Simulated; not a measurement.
# C5H6: vertical energies of changing the electron count

What does it cost to change the electron count of C5H6? The task is vertical energies of changing the electron count, for C5H6. SMILES: C1C=CC=C1.

Computed with an electronic-structure code through its Python package. Level of theory: r2SCAN+D4/def2-SVPD.

**The experiment to reproduce.**

For the adiabatic first ionization energy of gaseous cyclopentadiene, mass-selected threshold photoelectron spectroscopy gives $8.57\ \mathrm{eV}$, read from the strong transition that dominates the spectrum at $m/z = 66$; the molecule was a pyrolysis product in an argon-seeded beam [2]. That study finds good agreement with the known adiabatic value and assigns the ionic ground state to removal of an electron from the $1a_2$ $\pi$ orbital [2]. A reference work lists $8.56\ \mathrm{eV}$ [1].

The total electric dipole moment is given in reference works as $0.419\ \mathrm{D}$ [4] and $0.42\ \mathrm{D}$ [3], which are the same value to two figures. By symmetry it lies along the twofold axis.

A compiled structure from microwave spectroscopy, dating from 1965, has $\mathrm{C{=}C}$ double bonds of $1.342\ \text{Å}$, a single bond of $1.469\ \text{Å}$ between them, and bonds of $1.509\ \text{Å}$ to the $\mathrm{CH_2}$ carbon, where the ring angle is $102.8^\circ$ [5]. Zero-point motion tends to make bond lengths derived from rotational spectra longer than equilibrium ones, by a few thousandths of an ångström.

The electron affinity, compiled from work of 1984, is $-1.05\ \mathrm{eV}$ and refers to an unbound anion [1]. It is the least direct value to compare, because an ordinary bound-state calculation with very diffuse functions tends towards the neutral molecule and a free electron.

Sources

[1] a printed reference work, on ionization energies and electron affinities of organic molecules
[2] "Decomposition of Picolyl Radicals at High Temperature: A Mass Selective Threshold Photoelectron Spectroscopy Study" (2019, doi:10.1002/chem.201903937)
[3] a printed reference work, on calculated versus experimental dipole moments of hydrocarbons
[4] a printed reference work, on electric dipole moments of organic molecules
[5] a printed reference work, on microwave structures of aromatic five-membered ring molecules

The values used for the comparison:

From “Decomposition of Picolyl Radicals at High Temperature: A Mass Selective Threshold Photoelectron Spectroscopy Study”, 2019, pmc:6972682, for the gas of C5H6: ionisation energy 8.57 eV (adiabatic).

The results are compared with them further down.

## (1) Starting point

Bond lengths: C1–C2 1.501 Å, C2–C3 1.340 Å, C3–C4 1.439 Å, C1–C5 1.501 Å, C4–C5 1.341 Å, C1–H6 1.094 Å, C1–H7 1.094 Å, C2–H8 1.079 Å, C3–H9 1.079 Å, C4–H10 1.079 Å, C5–H11 1.079 Å. Angles (14 of 18 angles, heavy atoms first): C1–C2–C3 109.8°, C2–C1–C5 101.8°, C2–C3–C4 109.4°, C3–C4–C5 109.4°, C1–C5–C4 109.8°, C1–C2–H8 124.6°, C3–C2–H8 125.7°, C2–C1–H6 111.2°, C2–C1–H7 111.2°, C5–C1–H6 111.3°, C5–C1–H7 111.2°, C2–C3–H9 126.4°, C4–C3–H9 124.3°, C3–C4–H10 124.3°.

No structure file is read: the coordinates are typed or built in the script.

## (2) Script

ip_c5h6.py reads:

```python
# -*- coding: utf-8 -*-
import dft as az


def single_point(molecule, charge=0, unpaired=0):
    calc = (
        molecule.calculation()
        .basis(gaussian="def2-SVPD")
        .functional("r2scan", dispersion="d4")
    )
    if charge:
        calc = calc.charge(charge)
    if unpaired:
        calc = calc.spin("collinear", total=unpaired)
    return calc.run(threads=1).report["free_energy_ev"]

GEOMETRY = """
C    -0.63900   -0.94370    0.06250
C    -1.04060    0.44740   -0.33180
C     0.02320    1.26070   -0.27030
C     1.17500    0.50880    0.15310
C     0.82280   -0.76910    0.35320
H    -0.79860   -1.64980   -0.75740
H    -1.18290   -1.27630    0.95130
H    -2.03930    0.73820   -0.62000
H     0.03610    2.31580   -0.49810
H     2.16090    0.92870    0.28300
H     1.48230   -1.56070    0.67450
"""

geometry = az.Crystal.molecule()
for line in GEOMETRY.strip().splitlines():
    symbol, *xyz = line.split()
    geometry = geometry.atom(symbol, [float(v) for v in xyz])

parent = single_point(geometry, 0, 0)
cation = single_point(geometry, 1, 1)
print(f"E(N)   = {parent:.5f} eV")
print(f"E(N-1) = {cation:.5f} eV  (1 unpaired)")
print(f"vertical ionisation energy {cation - parent:.3f} eV")
anion = single_point(geometry, -1, 1)
print(f"E(N+1) = {anion:.5f} eV  (1 unpaired)")
print(f"vertical electron affinity {parent - anion:.3f} eV" + ("" if anion < parent else " (unbound in this basis)"))
print(f"fundamental gap IP - EA = {cation + anion - 2 * parent:.3f} eV")
```

## (3) The calls as engine input

The package turns the script's settings into the engine's input (first run):

```yaml
crystal:
  periodic: [false, false, false]
  atoms:
    - { symbol: C, position_ang: [-0.639, -0.9437, 0.0625] }
    - { symbol: C, position_ang: [-1.0406, 0.4474, -0.3318] }
    - { symbol: C, position_ang: [0.0232, 1.2607, -0.2703] }
    - { symbol: C, position_ang: [1.175, 0.5088, 0.1531] }
    - { symbol: C, position_ang: [0.8228, -0.7691, 0.3532] }
    - { symbol: H, position_ang: [-0.7986, -1.6498, -0.7574] }
    - { symbol: H, position_ang: [-1.1829, -1.2763, 0.9513] }
    - { symbol: H, position_ang: [-2.0393, 0.7382, -0.62] }
    - { symbol: H, position_ang: [0.0361, 2.3158, -0.4981] }
    - { symbol: H, position_ang: [2.1609, 0.9287, 0.283] }
    - { symbol: H, position_ang: [1.4823, -1.5607, 0.6745] }
basis:
  gaussian:
    orbitals: def2-SVPD
hamiltonian:
  xc: r2scan
  dispersion: d4
```

## (4) Launch

The run is started by

```sh
> python ip_c5h6.py
```

Standard output:

```text
E(N)   = -5274.79559 eV
E(N-1) = -5266.42642 eV  (1 unpaired)
vertical ionisation energy 8.369 eV
E(N+1) = -5273.46513 eV  (1 unpaired)
vertical electron affinity -1.330 eV (unbound in this basis)
fundamental gap IP - EA = 9.700 eV
```

Run time: 16 s. Hardware: 1 thread of AMD EPYC 9R45 (Zen 5), shared host; peak memory 0.35 GiB.

## (5) What changed from run to run

The engine's inputs for the other runs:

Run 2, against run 1:

```diff
@@ -20,0 +21,4 @@
+magnetization:
+  spin_polarized: true
+  initial_magnetization: 1.0
+total_charge: 1.0
```

Run 3, against run 1:

```diff
@@ -20,0 +21,4 @@
+magnetization:
+  spin_polarized: true
+  initial_magnetization: 1.0
+total_charge: -1.0
```

## (6) The runs side by side

One row for each of the 3 runs:

```csv
run,system,unpaired or total moment,energy (eV),<S²>,SCF cycles,CPU time (s)
1,C5H6,not set,-5274.7956,0.00,18,2.4
2,"C5H6, charge +1",1,-5266.4264,0.77,19,5.2
3,"C5H6, charge -1",1,-5273.4651,0.76,36,8.4
```

Totals carry meaning only in balanced differences at one level of theory.

## (7) What came out

| quantity | value |
| --- | --- |
| vertical ionisation energy | 8.369 eV |
| vertical electron affinity | -1.330 eV |
| runs compared | 3 |

What this shows: The ionisation energy is a difference of two total energies at the neutral geometry. Measured ionisation energy of C5H6: 8.57 eV (“Decomposition of Picolyl Radicals at High Temperature: A Mass Selective Threshold Photoelectron Spectroscopy Study”, 2019, pmc:6972682). This calculation gives 8.37 eV (-2.3 %). The calculated value is vertical, at the geometry of the script. The added electron isn't bound in this basis, so the negative affinity reflects the basis as much as the molecule. At this unrelaxed geometry removing an electron costs 8.37 eV and an added one is unbound in this basis (by 1.33 eV). What to keep in mind:
- The geometry is a force-field or estimated start, not a minimum of this method, and the basis set is short of its limit. All parts are taken at fixed geometry, without zero-point energy. At an unrelaxed start these energies can be a whole eV from those at the minimum, and a small affinity can change sign.
- A negative electron affinity means that the anion is unbound here; its size hangs on the basis and tends to about zero as the basis grows, and so does its part in any gap built on it.
